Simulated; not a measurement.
# TiO2: an internal coordinate against the cell, part 2 of 4

A grid of calculations on TiO₂ (I4_1/amd, No. 141; 6 atoms in the cell), to see where the energy is lowest and how it rises around there.

DFT PBE+U, scalar-relativistic, plane waves, PAW.

## (3) A loose first relaxation

The input, input.yaml:

```yaml
crystal:
  lattice:
    - [-1.8925, 1.8925, 4.757]
    - [1.8925, -1.8925, 4.757]
    - [1.8925, 1.8925, -4.757]
  atoms:
    - { symbol: Ti, position: [0.0, 0.0, 0.0] }
    - { symbol: Ti, position: [0.75, 0.25, 0.5] }
    - { symbol: O, position: [0.2066, 0.2066, 0.0] }
    - { symbol: O, position: [0.9566, 0.4566, 0.5] }
    - { symbol: O, position: [0.5434, 0.0434, 0.5] }
    - { symbol: O, position: [0.7934, 0.7934, 0.0] }
basis:
  ecutwfc: 520.0
kpoints:
  mp_grid: { grid: [8, 8, 8] }
hamiltonian:
  xc: pbe
  hubbard: { sites: [{ species: Ti, l: d, u_eff: 4.0 }] }
scf:
  occupations: { method: gaussian, width: 0.1 }
output:
  forces: true
  stress: true
  eigenvalues: true
relax:
  adjacent_minimum: "off"
  f_tol: 0.05
  max_steps: 80
  cell: { stress_tol: 0.5 }
```

On the command line:

```console
$ dft run input.yaml --threads 2 --pin off --max-ram 4096MiB --backend cpu --events-out ev --progress --plain --runs-dir out
```

Log:

```text
Warning: RAYON_NUM_THREADS=2 ignored (pool sized by the plan → 2); use --threads N
basis.fft_grid_basis auto: the FFT boxes are laid along the combinations [[1, 0, 1], [0, 1, 1], [0, 0, 1]] of the cell's own vectors, 3.785, 3.785 and 5.458 Å long. The dense box has 30×30×45 points. Along the cell's own vectors, as sized, it would have 45×45×45, 2.25 times as many. Of the 16 symmetry operations that the crystal satisfies within crystal.symmetry.tolerance (time reversal apart; of a slab, those that keep its plane) the dense box along the cell's own vectors carries 16, and the one as laid loses 12 of those. basis.fft_grid_basis: typed keeps the cell's own vectors: state it where this run's energies or levels are differenced outside the engine with another run's, or held beside a run that keeps those vectors.
Ti: projections on atomic orbitals take those of the free atom [Ne] 3s2 3p6 3d2 4s2, of charge +0.00 (hamiltonian.pseudopotentials.projection_atoms); the dataset's partial waves leave at most 4.1e-7 of an orbital's norm unspanned inside its sphere
O: projections on atomic orbitals take those of the free atom [He] 2s2 2p4, of charge +0.00 (hamiltonian.pseudopotentials.projection_atoms); the dataset's partial waves leave at most 1.9e-8 of an orbital's norm unspanned inside its sphere
Engine: dft, x86_64-unknown-linux-gnu
Pseudopotentials: kind: paw
Pseudopotential: Ti, paw, valence charge 12, recommended cutoff 420 eV (normal), Ti.paw
Pseudopotential: O, paw, valence charge 6, recommended cutoff 420 eV (normal), O.paw
Functional definition: PBE
  parameter kappa = 0.804
  parameter beta = 0.06672455060314922
  exchange = pbe_x(kappa = kappa, mu = beta*pi^2/3)
  correlation = pbe_c(beta = beta)
Crystal: 6 atoms, lattice volume = 68.150 Å³
Basis set: ecut = 520 eV, 1805 PW (Γ), FFT grids on a1+a3, a2+a3, a3, exchange–correlation on 60×60×90 points (8 copies of the dense FFT grid, shifted against one another)
Bands: 30, of which v1, the nominal top of the filled ones, is band 24 counted from 1 (23 counted from 0)
Symmetry: 16 space group operations
Space group: I41/amd (ITA 141), of the structure as read, at distance tolerance 4.1e-5 Å
k-points: 59 of 512
Non-local potential: Ti, projectors of the file, l = 0: 3, l = 1: 2, l = 2: 3, l = 3: 1
Non-local potential: O, projectors of the file, l = 0: 2, l = 1: 2, l = 2: 1
PAW form: soft (Blöchl's): semilocal exchange-correlation on the pseudo side does not see the compensation charge
PAW one-centre angular grid: Ti, 590 points (default); XC on 64 Gauss nodes
PAW one-centre angular grid: O, 110 points (default); XC on 64 Gauss nodes
Initial density: superposition of atomic densities (chi_scale 0.1, normalization cell, long waves of neutral atoms under a Hubbard term (reshape's long-wave potential 0.00 eV rms, cloud 2.26 Å wide))
Initial wavefunctions: pseudopotential atomic-orbital guess
Functional: x = pbe(κ = 0.804, μ = 0.2195149727645171), c = pbe(β = 0.06672455060314922)
SCF iter   1: F=—  HF=-7271.773865 eV  |F-HF|=—  |Δ(HF+E_count)|=         —  Δρ=9.45e-2  dr2=6.41e0  ethr=3.10e-3  ⟨swp⟩=4.6  Hψ=7029  notcnv=0
preconditioner: auto → none  [insulator: Δε(μ)=3.624 eV  Ē_g=10.743 eV  σ=0.100 eV  W_gap=1.00  n_scr=14 (ndim 8)  ℏωp=25.4 eV  f_vac=0.000  D(μ)=0.00/eV (n_scr^D=0)  ε∞_Penn≈6.6]
SCF iter   2: F=—  HF=-7272.154472 eV  |F-HF|=—  |Δ(HF+E_count)|=   3.81e-1  Δρ=1.25e-1  dr2=9.62e0  ethr=3.10e-3  ⟨swp⟩=3.1  Hψ=4049  notcnv=0  defer=103
SCF iter   3: F=—  HF=-7270.711816 eV  |F-HF|=—  |Δ(HF+E_count)|=    1.44e0  Δρ=2.81e-2  dr2=4.71e-1  ethr=3.10e-3  ⟨swp⟩=4.0  Hψ=3789  notcnv=0  defer=103
SCF iter   4: F=—  HF=-7270.759265 eV  |F-HF|=—  |Δ(HF+E_count)|=   4.74e-2  Δρ=9.46e-3  dr2=3.03e-2  ethr=9.81e-4  ⟨swp⟩=2.2  Hψ=2608  notcnv=0  defer=98
SCF iter   5: F=—  HF=-7270.787080 eV  |F-HF|=—  |Δ(HF+E_count)|=   2.78e-2  Δρ=2.17e-3  dr2=1.64e-3  ethr=6.31e-5  ⟨swp⟩=2.0  Hψ=2866  notcnv=0  defer=98
SCF iter   6: F=—  HF=-7270.787717 eV  |F-HF|=—  |Δ(HF+E_count)|=   6.37e-4  Δρ=6.01e-4  dr2=1.95e-4  ethr=3.42e-6  ⟨swp⟩=2.7  Hψ=3239  notcnv=0  defer=98
SCF iter   7: F=—  HF=-7270.787685 eV  |F-HF|=—  |Δ(HF+E_count)|=   3.14e-5  Δρ=1.79e-4  dr2=1.85e-5  ethr=4.06e-7  ⟨swp⟩=2.0  Hψ=2184  notcnv=0  defer=98
SCF iter   8: F=—  HF=-7270.787680 eV  |F-HF|=—  |Δ(HF+E_count)|=   5.02e-6  Δρ=7.68e-6  dr2=2.23e-8  ethr=2.08e-10  ⟨swp⟩=9.8  Hψ=9729  notcnv=0
SCF iter   9: F=-7270.787680 eV  HF=-7270.787680 eV  |F-HF|=2.44e-9  |Δ(HF+E_count)|=   7.15e-9  Δρ=2.20e-6  dr2=2.74e-9  ethr=4.65e-11  ⟨swp⟩=2.0  Hψ=5720  notcnv=0
SCF 1 converged in 9 iterations: F = -7270.787680 eV  dr2 = 2.74e-9
relax step   1: F+E_penalty+E_count = -7270.78768046 eV  Δ(F+E_penalty+E_count) = +0.000e0 eV  max|allowed force component| = 3.054e-1 eV/Å  Δτ_max = 0.0000 Å  P = +9.334 GPa  Ω = 68.150 Å³  (9 SCF iters, dr2 threshold 1.00e-7 eV, accepted)
Crystal: 6 atoms, lattice volume = 70.194 Å³
Basis set: ecut = 520 eV, 1897 PW (Γ), FFT grids on a1+a3, a2+a3, a3, exchange–correlation on 60×60×90 points (8 copies of the dense FFT grid, shifted against one another)
Initial density: handed on by an earlier stage of this run
Initial wavefunctions: those handed on with the density
iter 1 solved again at ethr=4.06e-5 eV; its pass at ethr=3.10e-3 eV (dr2=1.95e-2 eV) is discarded
SCF iter   1: F=—  HF=-7270.869430 eV  |F-HF|=—  |Δ(HF+E_count)|=         —  Δρ=5.85e-3  dr2=2.14e-2  ethr=4.06e-5  ⟨swp⟩=1.0  Hψ=9799  notcnv=0
preconditioner: auto → Resta (q_TF=auto, 2.561 Å⁻¹)  ε∞=7.6  [insulator: Δε(μ)=2.626 eV  Ē_g=9.786 eV  σ=0.100 eV  W_gap=1.00  n_scr=22 (ndim 8)  ℏωp=25.1 eV  f_vac=0.115  D(μ)=0.00/eV (n_scr^D=0)  ε∞_Penn≈7.6]
SCF iter   2: F=—  HF=-7270.865326 eV  |F-HF|=—  |Δ(HF+E_count)|=   4.10e-3  Δρ=2.64e-3  dr2=5.49e-3  ethr=4.06e-5  ⟨swp⟩=2.0  Hψ=2714  notcnv=0
SCF iter   3: F=—  HF=-7270.864694 eV  |F-HF|=—  |Δ(HF+E_count)|=   6.32e-4  Δρ=1.10e-3  dr2=1.36e-3  ethr=1.14e-5  ⟨swp⟩=2.0  Hψ=2200  notcnv=0
SCF iter   4: F=—  HF=-7270.864603 eV  |F-HF|=—  |Δ(HF+E_count)|=   9.12e-5  Δρ=3.60e-4  dr2=1.82e-4  ethr=2.83e-6  ⟨swp⟩=2.6  Hψ=2747  notcnv=0
SCF iter   5: F=—  HF=-7270.864671 eV  |F-HF|=—  |Δ(HF+E_count)|=   6.78e-5  Δρ=1.03e-4  dr2=8.57e-6  ethr=3.79e-7  ⟨swp⟩=2.0  Hψ=2600  notcnv=0
SCF iter   6: F=-7270.864686 eV  HF=-7270.864685 eV  |F-HF|=3.76e-7  |Δ(HF+E_count)|=   1.42e-5  Δρ=2.72e-5  dr2=5.56e-7  ethr=1.25e-9  ⟨swp⟩=4.3  Hψ=8220  notcnv=0
SCF 2 converged in 6 iterations: F = -7270.864686 eV  dr2 = 5.56e-7
relax step   2: F+E_penalty+E_count = -7270.86468553 eV  Δ(F+E_penalty+E_count) = -7.701e-2 eV  max|allowed force component| = 1.145e-1 eV/Å  Δτ_max = 0.0049 Å  P = +2.857 GPa  Ω = 70.194 Å³  energy of the carried Pulay correction = -3.571e-4 eV  (6 SCF iters, dr2 threshold 6.00e-7 eV, accepted)
Crystal: 6 atoms, lattice volume = 71.176 Å³
Basis set: ecut = 520 eV, 1923 PW (Γ), FFT grids on a1+a3, a2+a3, a3, exchange–correlation on 60×60×90 points (8 copies of the dense FFT grid, shifted against one another)
iter 1 solved again at ethr=8.99e-6 eV; its pass at ethr=3.10e-3 eV (dr2=4.31e-3 eV) is discarded
SCF iter   1: F=—  HF=-7270.875946 eV  |F-HF|=—  |Δ(HF+E_count)|=         —  Δρ=2.67e-3  dr2=4.46e-3  ethr=8.99e-6  ⟨swp⟩=1.6  Hψ=10075  notcnv=0
preconditioner: auto → Resta (q_TF=auto, 2.555 Å⁻¹)  ε∞=7.6  [insulator: Δε(μ)=2.620 eV  Ē_g=9.715 eV  σ=0.100 eV  W_gap=1.00  n_scr=22 (ndim 8)  ℏωp=24.9 eV  f_vac=0.114  D(μ)=0.00/eV (n_scr^D=0)  ε∞_Penn≈7.6]
SCF iter   2: F=—  HF=-7270.875152 eV  |F-HF|=—  |Δ(HF+E_count)|=   7.95e-4  Δρ=1.26e-3  dr2=1.20e-3  ethr=8.99e-6  ⟨swp⟩=2.0  Hψ=2714  notcnv=0
SCF iter   3: F=—  HF=-7270.875022 eV  |F-HF|=—  |Δ(HF+E_count)|=   1.29e-4  Δρ=5.30e-4  dr2=2.85e-4  ethr=2.49e-6  ⟨swp⟩=2.1  Hψ=2221  notcnv=0
SCF iter   4: F=—  HF=-7270.875018 eV  |F-HF|=—  |Δ(HF+E_count)|=   4.47e-6  Δρ=1.63e-4  dr2=3.65e-5  ethr=5.93e-7  ⟨swp⟩=2.6  Hψ=2728  notcnv=0
SCF iter   5: F=—  HF=-7270.875033 eV  |F-HF|=—  |Δ(HF+E_count)|=   1.50e-5  Δρ=4.86e-5  dr2=1.94e-6  ethr=7.61e-8  ⟨swp⟩=2.0  Hψ=2576  notcnv=0
SCF iter   6: F=-7270.875036 eV  HF=-7270.875036 eV  |F-HF|=1.01e-7  |Δ(HF+E_count)|=   3.02e-6  Δρ=1.28e-5  dr2=1.25e-7  ethr=1.25e-9  ⟨swp⟩=6.3  Hψ=7431  notcnv=0
SCF 3 converged in 6 iterations: F = -7270.875036 eV  dr2 = 1.25e-7
relax step   3: F+E_penalty+E_count = -7270.87503604 eV  Δ(F+E_penalty+E_count) = -1.035e-2 eV  max|allowed force component| = 2.445e-2 eV/Å  Δτ_max = 0.0041 Å  P = +0.125 GPa  Ω = 71.176 Å³  energy of the carried Pulay correction = -5.251e-4 eV  (6 SCF iters, dr2 threshold 6.00e-7 eV, accepted)
Crystal: 6 atoms, lattice volume = 71.204 Å³
iter 1 solved again at ethr=5.92e-8 eV; its pass at ethr=3.10e-3 eV (dr2=2.84e-5 eV) is discarded
SCF iter   1: F=—  HF=-7270.875668 eV  |F-HF|=—  |Δ(HF+E_count)|=         —  Δρ=4.26e-4  dr2=6.10e-5  ethr=5.92e-8  ⟨swp⟩=3.0  Hψ=10794  notcnv=0
eigensolver tolerance schedule calibrated: the retry pair's looser diagonalisation under-reported the residual by θ = 0.53 (0.11/decade); ethr = c·dr2/N_el runs at the constant in force after the calibration composes with the one it found (an armed cap, an earlier calibration), c = 7.8e-2
preconditioner: auto → Resta (q_TF=auto, 2.555 Å⁻¹)  ε∞=7.5  [insulator: Δε(μ)=2.643 eV  Ē_g=9.732 eV  σ=0.100 eV  W_gap=1.00  n_scr=22 (ndim 8)  ℏωp=24.9 eV  f_vac=0.112  D(μ)=0.00/eV (n_scr^D=0)  ε∞_Penn≈7.5]
SCF iter   2: F=—  HF=-7270.875667 eV  |F-HF|=—  |Δ(HF+E_count)|=   1.70e-6  Δρ=2.27e-4  dr2=1.94e-5  ethr=5.92e-8  ⟨swp⟩=2.6  Hψ=2668  notcnv=0
SCF iter   3: F=—  HF=-7270.875669 eV  |F-HF|=—  |Δ(HF+E_count)|=   1.98e-6  Δρ=4.00e-5  dr2=7.82e-7  ethr=3.15e-8  ⟨swp⟩=2.0  Hψ=2714  notcnv=0
SCF iter   4: F=—  HF=-7270.875669 eV  |F-HF|=—  |Δ(HF+E_count)|=   2.94e-7  Δρ=3.56e-5  dr2=8.22e-7  ethr=9.76e-10  ⟨swp⟩=6.0  Hψ=7337  notcnv=0
SCF iter   5: F=-7270.875669 eV  HF=-7270.875669 eV  |F-HF|=1.13e-8  |Δ(HF+E_count)|=   9.02e-8  Δρ=5.37e-6  dr2=1.79e-8  ethr=9.76e-10  ⟨swp⟩=2.9  Hψ=6455  notcnv=0
SCF 4 converged in 5 iterations: F = -7270.875669 eV  dr2 = 1.79e-8
relax step   4: F+E_penalty+E_count = -7270.87566882 eV  Δ(F+E_penalty+E_count) = -6.328e-4 eV  max|allowed force component| = 7.793e-3 eV/Å  Δτ_max = 0.0019 Å  P = +0.104 GPa  Ω = 71.204 Å³  energy of the carried Pulay correction = -5.298e-4 eV  (5 SCF iters, dr2 threshold 6.00e-7 eV, accepted)
Initial wavefunctions: pseudopotential atomic-orbital guess (no wavefunctions were taken with the density)
iter 1 solved again at ethr=8.17e-9 eV; its pass at ethr=3.10e-3 eV (dr2=3.92e-6 eV) is discarded
SCF iter   1: F=—  HF=-7270.875276 eV  |F-HF|=—  |Δ(HF+E_count)|=         —  Δρ=2.27e-4  dr2=7.87e-7  ethr=8.17e-9  ⟨swp⟩=4.0  Hψ=13219  notcnv=0
preconditioner: auto → Resta (q_TF=auto, 2.555 Å⁻¹)  ε∞=7.5  [insulator: Δε(μ)=2.642 eV  Ē_g=9.732 eV  σ=0.100 eV  W_gap=1.00  n_scr=22 (ndim 8)  ℏωp=24.9 eV  f_vac=0.112  D(μ)=0.00/eV (n_scr^D=0)  ε∞_Penn≈7.5]
SCF iter   2: F=—  HF=-7270.875939 eV  |F-HF|=—  |Δ(HF+E_count)|=   6.63e-4  Δρ=1.15e-4  dr2=2.00e-7  ethr=1.64e-9  ⟨swp⟩=2.0  Hψ=2639  notcnv=0
SCF iter   3: F=—  HF=-7270.876167 eV  |F-HF|=—  |Δ(HF+E_count)|=   2.28e-4  Δρ=3.03e-6  dr2=3.46e-9  ethr=1.25e-11  ⟨swp⟩=3.7  Hψ=7776  notcnv=0
SCF iter   4: F=-7270.876167 eV  HF=-7270.876167 eV  |F-HF|=1.15e-9  |Δ(HF+E_count)|=   4.80e-8  Δρ=1.56e-6  dr2=1.67e-9  ethr=7.21e-12  ⟨swp⟩=2.9  Hψ=6588  notcnv=0
SCF 5 converged in 4 iterations: F = -7270.876167 eV  dr2 = 1.67e-9
relax step   5: F+E_penalty+E_count = -7270.87616715 eV  Δ(F+E_penalty+E_count) = -4.983e-4 eV  max|allowed force component| = 7.752e-3 eV/Å  Δτ_max = 0.0000 Å  P = +0.101 GPa  Ω = 71.204 Å³  stress off target by 3.35e-1 GPa  SCF on the basis re-selected at this cell (its energy is not comparable with the rows above)  (4 SCF iters)
basis re-selected at this cell: Δ(F+E_penalty+E_count) = -4.983e-4 eV, ΔP = -0.002 GPa vs the last step (what re-selecting the basis moved, of the pressure what is left beyond the Pulay correction that the steps carried, after the strain that the cell walked since its last selection, with what the two solves' SCF thresholds leave and, on support functions, any second-order correction that the steps lacked; it is no measure of the basis error at this ecutwfc). This SCF's stress stands 3.35e-1 GPa from its target on what of the cell is left free (relax.cell.stress_tol is 5.00e-1 GPa) and its largest allowed force component is 7.75e-3 eV/Å (relax.f_tol is 5.00e-2 eV/Å): within both
SCF converged after 4 iterations
Free energy (F): -7270.876167 eV
Harris-Foulkes:  -7270.876167 eV  (|F-HF|=1.15e-9)
Internal energy: -7270.876167 eV  (E = F + TS)
E sigma→0 (E₀):  -7270.876167 eV
Fermi energy:    8.350667 eV
--- Per-component energies (eV) ---
  E_band       = -483.369959
  E_kinetic    = 1242.659973
  E_local      = -3640.459078  (includes V_loc(G=0)·N_el)
  E_nonlocal   = 194.065175
  E_hartree    = 1406.005222
  E_xc         = -492.228524
  E_vxc        = -623.219297  (∫ρ·V_xc dr)
  E_hubbard    = 6.412012  (on-site DFT+U / exact-exchange correction)
  E_vhub       = 4.501526  (the Hubbard potential's part of the band-sum identity)
  E_paw        = -2720.237010  (= ΣΔE_a)
  E_vpaw       = -472.932551  (= ΣTr[D̂ρ^β])
  E_aug_tail   = 0.003345  (compensation charges beyond the density's cutoff)
  E_ewald      = -3267.097281
  E_smearing   = -0.000000  (= −TS)
  E_closure    = -0.000000  (closes the sum)
  Σ components = -7270.876167   (vs F -7270.876167, Δ=0.00e0)
--- Forces (eV/Å), atoms counted from 1 ---
  atom   1  Ti     0.00000000     0.00000000    -0.00000000
  atom   2  Ti    -0.00000000     0.00000000     0.00000000
  atom   3  O      0.00000000     0.00000000     0.00775216
  atom   4  O     -0.00000000     0.00000000     0.00775216
  atom   5  O     -0.00000000     0.00000000    -0.00775216
  atom   6  O      0.00000000    -0.00000000    -0.00775216
  max |Σ_I F_I| component: 4.77e-18 eV/Å
--- Stress (GPa, compression-positive) ---
       -0.015396      -0.000000       0.000000
       -0.000000      -0.015396      -0.000000
        0.000000      -0.000000       0.334529
  P = ⅓ Tr σ = 0.1012 GPa (1.012 kbar)
--- Band table (eV; the first three rows and the last of 59) ---
  k-point 0: bands = ["-50.4551", "-50.4079", "-26.8123", "-26.6185", "-26.6185", "-26.5633", "-26.5633", "-26.5004", "-10.5311", "-9.3740", "-9.3571", "-8.9267", "3.2049", "3.3162", "3.3162", "3.6321", "4.9663", "5.0962", "5.0962", "6.2263", "6.2697", "6.2697", "6.6549", "6.6549", "9.6689", "10.2676", "11.3196", "11.3196", "11.3717", "11.3717"]
  k-point 1: bands = ["-50.4526", "-50.4095", "-26.8098", "-26.6393", "-26.6250", "-26.5750", "-26.5635", "-26.4971", "-10.3920", "-9.3257", "-9.2873", "-8.9071", "3.0134", "3.1578", "3.2037", "3.7006", "4.8444", "5.1324", "5.1517", "5.9221", "5.9847", "6.0870", "6.3101", "6.7949", "10.1377", "10.3474", "10.6927", "11.0411", "11.0625", "11.2703"]
  k-point 2: bands = ["-50.4456", "-50.4137", "-26.8035", "-26.6855", "-26.6400", "-26.6034", "-26.5604", "-26.4974", "-10.0235", "-9.2018", "-9.1372", "-8.8702", "2.5672", "2.8751", "3.1926", "3.9447", "4.3833", "4.5913", "4.9859", "5.0453", "5.2410", "6.1172", "6.4315", "6.8837", "10.3726", "10.3870", "10.8215", "10.9600", "10.9767", "11.4244"]
  k-point 58: bands = ["-50.4318", "-50.4318", "-26.6593", "-26.6593", "-26.6369", "-26.6369", "-26.5457", "-26.5457", "-9.9730", "-9.9730", "-9.1511", "-9.1511", "3.3594", "3.3594", "3.4238", "3.4238", "5.1765", "5.1765", "5.6427", "5.6427", "5.8031", "5.8031", "6.9422", "6.9422", "9.9597", "9.9597", "11.1492", "11.1492", "11.5403", "11.5403"]
Occupation matrices written to <dir>
--- Relaxed structure (4 steps of the walk, 4 accepted, 1 SCFs on fresh bases) ---
  F+E_penalty+E_count = -7270.87616715 eV   max|allowed force component| = 7.752e-3 eV/Å   (the final SCF, on the basis selected at the relaxed cell)
  cell:  # Å, volume = 71.2041 Å³
    - [-1.910206404549805, 1.910206404549805, 4.878476136999921]
    - [1.910206404549805, -1.910206404549805, 4.878476136999921]
    - [1.910206404549805, 1.910206404549805, -4.878476136999921]
  atoms:
    - { symbol: Ti, position: [1.5194480729949046e-20, 1.5194480729948745e-20, -6.486285693097425e-35] }
    - { symbol: Ti, position: [0.75, 0.25, 0.49999999999999994] }
    - { symbol: O, position: [0.20546276056958032, 0.20546276056958032, 4.1613185004237195e-35] }
    - { symbol: O, position: [0.9554627605695805, 0.45546276056958046, 0.49999999999999994] }
    - { symbol: O, position: [0.5445372394304195, 0.044537239430419644, 0.49999999999999994] }
    - { symbol: O, position: [0.7945372394304195, 0.7945372394304195, 6.920030829825086e-34] }
```

Run time: 87 s. Hardware: 2 threads of Intel Xeon at 2.50GHz (Skylake/Cascade Lake), shared host; peak memory 0.61 GiB.

The steps of the relaxation:

```
step  E - E(step 1) (eV/cell)  largest force component (eV/Å)  pressure (GPa)  volume (Å³)
   1                   0.0000                          0.3054            9.33        68.15
   2                  -0.0770                          0.1145            2.86        70.19
   3                  -0.0874                          0.0244            0.12        71.18
   4                  -0.0880                          0.0078            0.10        71.20
   5                  -0.0885                          0.0078            0.10        71.20
```

Step 1 is the start. Step 5 repeats the geometry before it on a plane-wave basis chosen anew for that cell, so its energy need not be comparable with the rows above.

Lengths and angles in the start's conventional setting:

|  | before | after | change |
| --- | --- | --- | --- |
| a (Å) | 3.785 | 3.820 | +0.9 % |
| b (Å) | 3.785 | 3.820 | +0.9 % |
| c (Å) | 9.514 | 9.757 | +2.6 % |
| volume (Å³/atom) | 11.36 | 11.87 | +4.5 % |
| shortest distance (Å) | 1.937 | 1.959 | +1.1 % |
| space group (0.01 Å) | I4_1/amd | I4_1/amd | same |

The run keeps the 16 symmetry operations of the start, so it could not have lowered the symmetry.

(Continued in part 3 of 4.)
